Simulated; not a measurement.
# Br2 (bromine): RPA@PBE/STO-3G

What is the energy change on altering one bond length of Br2 (bromine) at RPA@PBE/STO-3G? 

The calculation is run with an electronic-structure code.

31 further runs of the same task are left out: 10 that didn't finish, 21 set aside as unsound or not needed.

**What is known from experiment.**

Measured properties of the free Br₂ molecule

All values concern gaseous Br₂, and all except those from [15] are compiled in reference works. The equilibrium bond length of the ground state, from molecular spectroscopy, is 228.10 pm [2]. The rotational constants are Bₑ = 0.082107 cm⁻¹ and B₀ = 0.081948 cm⁻¹ [6]. For ⁷⁹Br₂ the harmonic wavenumber ωₑ is 325.321 cm⁻¹ from molecular spectroscopy [2] and 325.26 ± 0.1 cm⁻¹ from resonance Raman scattering of the gas [7]. Another compiled harmonic value is 323.2 cm⁻¹ [8]. The isotopologue matters at this level, since ωₑ of ⁷⁹Br⁸¹Br lies about 2 cm⁻¹ below that of ⁷⁹Br₂.

The spectroscopic dissociation energy D₀ is 1.9707 eV [2]. Spin-orbit coupling stabilises the separated atoms more than the molecule and lowers this energy by roughly 0.3 eV, which is decisive for a calculation that omits it; zero-point motion takes off a further 0.02 eV. At 298 K the bond dissociation energy is given as 46.1 kcal/mol [1] and 193 kJ/mol [3], which agree after conversion.

The formation enthalpy of the gas is 30.91 kJ/mol at 298 K, relative to liquid bromine [4], and 10.922 ± 0.03 kcal/mol at 0 K [5], where the stable element is solid. Both therefore include the cohesion of a condensed phase.

The first ionisation potential is 10.52 eV [12], and the average dipole polarizability is 7.02 × 10⁻²⁴ cm³ [11].

Two Rydberg states were reached from the ground state by (2+1) REMPI in a supersonic jet in helium, at a rotational temperature of about 25 K. The v = 1 level of [²Π₁/₂]c 5d; 0g⁺ was excited at a two-photon energy of about 81405 cm⁻¹ [15]. For the v = 2 level of [²Π₃/₂]c 6d; 0g⁺ the one-photon energy was 40666.5 cm⁻¹ [15], and the transition takes two such photons. These are energies of single vibronic levels, not vertical excitation energies.

Two other bond lengths are 2.284 Å [10] and an average length of 2.286 Å [9]; the equilibrium length above is the one to compare with a calculated energy minimum.

The electron affinity is less certain. It is given as 2.6 eV [14] and 2.53 eV [13], the latter an older value that later measurements place slightly lower.

An absorption maximum of 483 nm is given for ⁷⁹Br₂ [7]. It belongs to the ³Π(0u⁺) component and is not the maximum of the visible band as a whole, which lies near 415 nm.

Sources

[1] a printed reference work, on bond dissociation energies of gaseous molecules
[2] a printed reference work, on vibration-rotation spectra and constants of diatomic molecules
[3] a printed reference work, on chemical bond energies of small molecules
[4] a printed reference work, on standard thermodynamic data and third law
[5] a printed reference work, on enthalpies of formation of small gas molecules
[6] a printed reference work, on rotational constants and moments of inertia of molecules
[7] a printed reference work, on resonance Raman spectroscopy of diatomic species
[8] a printed reference work, on vibrational spectra and constants of diatomic molecules
[9] a printed reference work, on bond lengths and bond energies of small molecules
[10] a printed reference work, on preparation and properties of halogen fluorides
[11] a printed reference work, on average electric dipole polarizabilities of molecules
[12] a printed reference work, on ionic radii, ionisation potentials and electron affinities
[13] a printed reference work, on electron affinities and ionization energies of molecules
[14] a printed reference work, on molecular dipole moments, polarizabilities and electron affinities
[15] "Predissociation Dynamics of Br2 in the [2Π1/2]c5d; 0g+ and [2Π3/2]c6d; 0g+ Rydberg States by Velocity Map Imaging Study" (2022, doi:10.1021/acsomega.2c02921)

This is context; the session makes no direct comparison.

## 1. Starting point

The species is Br2 (2 atoms), meant as a singlet with charge 0. SMILES: `BrBr`. Geometry: relaxed at PBE0-D4/def2-TZVP.

Bond lengths: Br1–Br2 2.281 Å.

## 2. The energy at RPA@PBE/STO-3G

The input, input.yaml:

```yaml
crystal:
  periodic: [false, false, false]
  atoms:
    - {symbol: Br, position_ang: [0.972980, -0.325390, 0.498520]}
    - {symbol: Br, position_ang: [-0.972980, 0.325390, -0.498520]}
basis:
  gaussian:
    orbitals: STO-3G
hamiltonian:
  xc: pbe
correlation:
  method: rpa
  frozen_orbitals: {Br: 9}
accuracy: high
```

On the command line:

```
$ dft run input.yaml --threads 1 --pin off --max-ram 3480MiB --events-out events.jsonl --progress --plain --runs-dir runs
```

What it wrote:

```text
Warning: RAYON_NUM_THREADS=1 ignored (pool sized by the plan → 1); use --threads N
Functional definition: PBE
  name "PBE"
  parameter kappa = 0.804
  parameter beta = 0.06672455060314922
  exchange = pbe_x(kappa = kappa, mu = beta*pi^2/3)
  correlation = pbe_c(beta = beta)
437 factors; integrals over basis functions are off by at most 9.3e-9 eV
mean field evaluation 1: about -138536.3191 eV, gradient 2.9e0 eV
mean field evaluation 2: about -138536.3118 eV, gradient 3.0e0 eV
mean field evaluation 4: about -138536.3723 eV, gradient 1.3e-3 eV
mean field evaluation 8: about -138536.3722 eV, gradient 9.0e-8 eV
mean field -138536.37219995 eV, -5091.1177750224 hartree, gradient 1.1e-8 eV, S^2 0.000000; 0 other end points of the search recorded, 0 dependent functions left out
18 core orbitals not correlated: weight in the atoms' cores, before any rotation towards them, 0.999 or more for the frozen orbitals, at most 0.000 for the correlated occupied ones
reference -138487.55793349 eV, -5089.3238838174 hartree; 17, 17 occupied and 1, 1 virtual orbitals, 437 factors
Total energy: -138488.84950745 eV, -5089.3713482851 hartree
```

It took 1.5 s on 1 thread of Arm Neoverse V2, shared host; peak memory 0.098 GiB.

## 3. The distorted shape

The input, molecule.yaml:

```yaml
crystal:
  periodic: [false, false, false]
  atoms:
    - {symbol: Br, position_ang: [1.459441, -0.488075, 0.747765]}
    - {symbol: Br, position_ang: [-0.972980, 0.325390, -0.498520]}
basis:
  gaussian: {orbitals: STO-3G}
correlation: {method: rpa, frozen_orbitals: {Br: 9}}
hamiltonian: {xc: pbe}
accuracy: high
```

On the command line:

```
$ dft run molecule.yaml --threads 1 --pin off --max-ram 3480MiB --events-out events.jsonl --progress --plain --runs-dir runs
```

What it wrote (excerpt; [...] marks lines left out):

```text
Warning: RAYON_NUM_THREADS=1 ignored (pool sized by the plan → 1); use --threads N
[... 2 set-up lines as earlier in the session ...]
[...]
417 factors; integrals over basis functions are off by at most 8.9e-9 eV
[...]
mean field -138535.09729205 eV, -5091.0709230214 hartree, gradient 5.7e-10 eV, S^2 0.000000; 0 other end points of the search recorded, 0 dependent functions left out; unrestricted orbitals would lower it
[...]
unrestricted determinant -138486.48953586 eV, -5089.2846209287 hartree, S^2 0.7510
18 core orbitals not correlated: weight in the atoms' cores, before any rotation towards them, 1.000 or more for the frozen orbitals, at most 0.000 for the correlated occupied ones
reference -138485.37341849 eV, -5089.2436043720 hartree; 17, 17 occupied and 1, 1 virtual orbitals, 417 factors
Total energy: -138487.94382208 eV, -5089.3380649615 hartree
```

Run time: 1.8 s. Hardware: 1 thread of Arm Neoverse V2, shared host; peak memory 0.12 GiB.

## 4. Outcome

Level: RPA@PBE/STO-3G, 18 core orbitals frozen.

```
                                                           quantity           value
                                          first shape: total energy  -5089.37135 Eh
                      first shape: RPA correlation energy (valence)       -47.5 mEh
                                      distorted shape: total energy  -5089.33806 Eh
                  distorted shape: RPA correlation energy (valence)       -94.5 mEh
energy change with the Br1–Br2 bond stretched from 2.281 to 2.852 Å        0.906 eV
```

With the Br1–Br2 bond stretched from 2.281 to 2.852 Å the energy rises by 0.91 eV (20.9 kcal/mol). The first shape isn't relaxed at this level, so the change isn't measured from a minimum. The minimal basis adds a large error of its own. The restricted solution (distorted shape) is unstable to spin breaking: an unrestricted one lies lower.
